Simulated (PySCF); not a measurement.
# B3LYP/6-311+G(d,p) run of SO3 (sulfur trioxide)

What is the energy change on altering one bond length of SO3 (sulfur trioxide) at B3LYP/6-311+G**? 

The calculation is run with PySCF 2.14.0.

6 further runs of the same task are left out: 2 that didn't finish, 4 set aside as unsound or not needed.

**What is known from experiment.**

Sulfur trioxide, SO₃, free molecule

The free SO₃ molecule is planar with D₃h symmetry, its three equivalent S–O bonds having strong multiple-bond character and a length of 1.4198 Å from infrared spectroscopy, a compiled value [8]. Removing one oxygen atom to leave SO₂ takes 342.7 kJ/mol in a reference compilation [7]. A static well depth exceeds the zero-kelvin dissociation energy by roughly 14 kJ/mol, the zero-point energy lost when the bond breaks.

For formation of the gas from the elements, reference works give enthalpies of −94.6 kcal/mol at 298.16 K [1], −94.39 kcal/mol at 298.15 K [2] and −395.4 kJ/mol [3]; these agree to within about 1 kJ/mol. The compiled standard molar entropy of the gas is 256.65 J/(mol K) at 298.15 K [4].

The electrons are firmly held, with a compiled first ionisation energy of 12.82 eV [6]. The oxygen atoms are only weakly basic: the compiled proton affinity is 588.3 kJ/mol [5], well below that of water.

The asymmetric stretch ν₃ is represented by an infrared band at 1396 cm⁻¹, assigned to SO₃ in an SO₂-containing mixed ice irradiated with soft X-rays at 50 K [9]. The same table also lists the band for unirradiated ice at 90 K [9], which makes its assignment to an irradiation product uncertain. It belongs in any case to a molecule in ice, and is a poor reference for the free molecule.

Sources

[1] a printed reference work, on thermodynamic properties and molecular dipole moments tables
[2] a printed reference work, on heats and free energies of formation of compounds
[3] a printed reference work, on standard thermodynamic properties of inorganic and organic substances
[4] a printed reference work, on thermochemical data of inorganic oxides and sulfates
[5] a printed reference work, on gas-phase proton affinities of small molecules
[6] a printed reference work, on ionisation energies of gas-phase atoms and small molecules
[7] a printed reference work, on melting points, boiling points and bond dissociation energies
[8] a printed reference work, on gas-phase molecular structures of inorganic molecules
[9] "The effect of broadband soft X-rays in SO2-containing ices: Implication on the photochemistry of ices towards young stellar objects" (2015, arXiv:1509.00237)

The runs below aren't set against these values.

**1. The system as given**

The species is SO3 (4 atoms), meant as a singlet with charge 0. As SMILES, `O=S(=O)=O`. The shape is that of a PBE0-D4/def2-TZVP optimisation.

Bond lengths: O1–S2 1.419 Å, S2–O3 1.419 Å, S2–O4 1.419 Å. Angles: O1–S2–O3 120.0°, O1–S2–O4 120.0°, O3–S2–O4 120.0°.

**2. The energy at B3LYP/6-311+G(d,p)**

Contents of calc.py:

```python
from pyscf import gto, dft

molecule = gto.Mole()
molecule.atom = '''
O   -1.121570  -0.684610   0.536720
S    0.000010  -0.000030  -0.000040
O    1.308940  -0.327680   0.440460
O   -0.187380   1.012320  -0.977150
'''
molecule.verbose = 3
molecule.basis = '6-311+g**'
molecule.max_memory = 1860
molecule.build()

calc0 = dft.RKS(molecule, xc='b3lyp')
calc0.conv_tol = 1e-10
calc0.grids.level = 5
calc0.kernel()
if not calc0.converged:
    calc0 = calc0.newton().run(calc0.mo_coeff, calc0.mo_occ)

energy = calc0.e_tot
print('E = %.10f Eh' % energy)
```

Started as:

```bash
OMP_NUM_THREADS=1 python calc.py
```

Standard output:

```text
converged SCF energy = -623.853804871851
E = -623.8538048719 Eh
```

It took 14 s on 1 thread of Arm Neoverse V1, shared host; peak memory 0.48 GiB.

**3. The distorted shape**

Contents of job.py:

```python
from pyscf import gto, dft

molecule = gto.M(
    atom='''
O     -4.662858    -2.846141     2.231460
S      0.000019    -0.000057    -0.000076
O      2.473538    -0.619225     0.832349
O     -0.354097     1.913008    -1.846546
''',
    max_memory=1860,
    unit='bohr',
    basis='6-311+g**',
    verbose=4,
    spin=0,
)

calc0 = dft.RKS(molecule)
calc0.xc = 'b3lyp'
calc0.conv_tol = 1e-10
calc0.grids.level = 5
calc0.kernel()
if not calc0.converged:
    calc0 = calc0.newton().run(calc0.mo_coeff, calc0.mo_occ)

e_final = calc0.e_tot
print('Final energy', e_final)
```

Started as:

```bash
OMP_NUM_THREADS=1 python job.py
```

Standard output:

```text
PySCF version 2.14.0

[INPUT] num. atoms = 4
[INPUT] num. electrons = 40
[INPUT] charge = 0
[INPUT] spin (= nelec alpha-beta = 2S) = 0
[INPUT] symmetry False subgroup None
[INPUT] Mole.unit = bohr
[INPUT] Symbol           X                Y                Z      unit          X                Y                Z       unit  Magmom
[INPUT]  1 O     -2.467478191356  -1.506112956265   1.180837779080 AA   -4.662858000000  -2.846141000000   2.231460000000 Bohr   0.0
[INPUT]  2 S      0.000010054367  -0.000030163101  -0.000040217468 AA    0.000019000000  -0.000057000000  -0.000076000000 Bohr   0.0
[INPUT]  3 O      1.308939939945  -0.327679758432   0.440460122332 AA    2.473538000000  -0.619225000000   0.832349000000 Bohr   0.0
[INPUT]  4 O     -0.187380062855   1.012320237908  -0.977150062115 AA   -0.354097000000   1.913008000000  -1.846546000000 Bohr   0.0

nuclear repulsion = 147.737596199789
number of shells = 44
number of NR pGTOs = 154
number of NR cGTOs = 96
basis = 6-311+g**
ecp = {}

******** <class 'pyscf.dft.rks.RKS'> ********
method = RKS
initial guess = minao
damping factor = 0
level_shift factor = 0
DIIS = <class 'pyscf.scf.diis.CDIIS'>
diis_start_cycle = 1
diis_space = 8
diis_damp = 0
SCF conv_tol = 1e-10
SCF conv_tol_grad = None
SCF max_cycles = 50
direct_scf = True
direct_scf_tol = 1e-13
XC library pyscf.dft.libxc version 7.0.0
    S. Lehtola, C. Steigemann, M. J.T. Oliveira, and M. A.L. Marques.,  SoftwareX 7, 1–5 (2018)
XC functionals = b3lyp
    P. J. Stephens, F. J. Devlin, C. F. Chabalowski, and M. J. Frisch.,  J. Phys. Chem. 98, 11623 (1994)
radial grids:
    Treutler-Ahlrichs [JCP 102, 346 (1995); DOI:10.1063/1.469408] (M4) radial grids

becke partition: Becke, JCP 88, 2547 (1988); DOI:10.1063/1.454033
pruning grids: <function nwchem_prune>
grids dens level: 5
symmetrized grids: False
atomic radii adjust function: <function treutler_atomic_radii_adjust>
small_rho_cutoff = 0
Set gradient conv threshold to 1e-05
Initial guess from minao.
tot grids = 171984
init E= -624.341014095977
  HOMO = -0.355960119341676  LUMO = -0.333454207315396  gap/eV = 0.61242
cycle= 1 E= -623.009042018181  delta_E= 1.33  |g|= 1.53  |ddm|= 2.19
  HOMO = -0.207732292931736  LUMO = -0.168435273202567  gap/eV = 1.06933
cycle= 2 E= -615.009460622285  delta_E=    8  |g|= 3.37  |ddm|=   11
  HOMO = -0.263282415195828  LUMO = -0.238727590276965  gap/eV = 0.66817
cycle= 3 E= -621.504226719556  delta_E= -6.49  |g|= 2.53  |ddm|= 10.7
  HOMO = -0.353145773695518  LUMO = -0.300162714743637  gap/eV = 1.44174
cycle= 4 E= -623.005743556986  delta_E= -1.5  |g|= 1.39  |ddm|= 1.35
  HOMO = -0.346128291702661  LUMO = -0.305722563446041  gap/eV = 1.09950
cycle= 5 E= -623.437408090183  delta_E= -0.432  |g|= 0.81  |ddm|= 0.52
  HOMO = -0.361597220627476  LUMO = -0.283834206058754  gap/eV = 2.11604
cycle= 6 E= -623.642413519166  delta_E= -0.205  |g|= 0.189  |ddm|= 0.674
  HOMO = -0.351322828934097  LUMO = -0.275791682953058  gap/eV = 2.05531
cycle= 7 E= -623.659078550291  delta_E= -0.0167  |g|= 0.0317  |ddm|= 0.304
  HOMO = -0.349745978649971  LUMO = -0.272945929231909  gap/eV = 2.08984
cycle= 8 E= -623.659069382611  delta_E= 9.17e-06  |g|= 0.0285  |ddm|= 0.0723
  HOMO = -0.353201421946091  LUMO = -0.275769952776063  gap/eV = 2.10702
cycle= 9 E= -623.659200834103  delta_E= -0.000131  |g|= 0.0193  |ddm|= 0.0135
  HOMO = -0.354923090692997  LUMO = -0.277193346329997  gap/eV = 2.11513
cycle= 10 E= -623.65925501641  delta_E= -5.42e-05  |g|= 0.0137  |ddm|= 0.012
  HOMO = -0.356930274232806  LUMO = -0.278675201034385  gap/eV = 2.12943
cycle= 11 E= -623.659311623576  delta_E= -5.66e-05  |g|= 0.00376  |ddm|= 0.0136
  HOMO = -0.357559885905092  LUMO = -0.279078468698564  gap/eV = 2.13559
cycle= 12 E= -623.659316386735  delta_E= -4.76e-06  |g|= 0.000405  |ddm|= 0.0046
  HOMO = -0.357669578166364  LUMO = -0.279161297857073  gap/eV = 2.13632
cycle= 13 E= -623.659316419225  delta_E= -3.25e-08  |g|= 0.000146  |ddm|= 0.000586
  HOMO = -0.357630186579165  LUMO = -0.279128777037994  gap/eV = 2.13613
cycle= 14 E= -623.659316425937  delta_E= -6.71e-09  |g|= 7.93e-06  |ddm|= 0.00019
  HOMO = -0.357631371409187  LUMO = -0.27912985344153  gap/eV = 2.13614
cycle= 15 E= -623.659316425969  delta_E= -3.19e-11  |g|= 5.17e-06  |ddm|= 1.39e-05
  HOMO = -0.357633570991844  LUMO = -0.279131512648814  gap/eV = 2.13615
Extra cycle  E= -623.65931642598  delta_E= -1.17e-11  |g|= 1.14e-05  |ddm|= 2.27e-05
converged SCF energy = -623.65931642598
Final energy -623.6593164259803
```

Wall time 19 s (1 thread of Arm Neoverse V1, shared host); peak memory 0.48 GiB.

**4. What came out**

Level: B3LYP/6-311+G**.

| quantity | value |
| --- | --- |
| first shape: total energy | -623.85380 Eh |
| first shape: dipole moment | 0.00 D |
| first shape: HOMO energy | -9.83 eV |
| first shape: LUMO energy | -3.01 eV |
| first shape: HOMO–LUMO gap | 6.83 eV |
| distorted shape: total energy | -623.65932 Eh |
| distorted shape: dipole moment | 0.14 D |
| distorted shape: HOMO energy | -9.73 eV |
| distorted shape: LUMO energy | -7.60 eV |
| distorted shape: HOMO–LUMO gap | 2.14 eV |
| energy change with the O1–S2 bond stretched from 1.419 to 3.123 Å | 5.292 eV |

One bond (distorted shape) is far stretched, which a spin-restricted single reference describes badly; a broken-symmetry solution may lie lower. With the O1–S2 bond stretched from 1.419 to 3.123 Å the energy rises by 5.29 eV (122 kcal/mol). The first shape isn't relaxed at this level, so the change isn't measured from a minimum. A restricted reference can't describe the breaking bond well at this length.
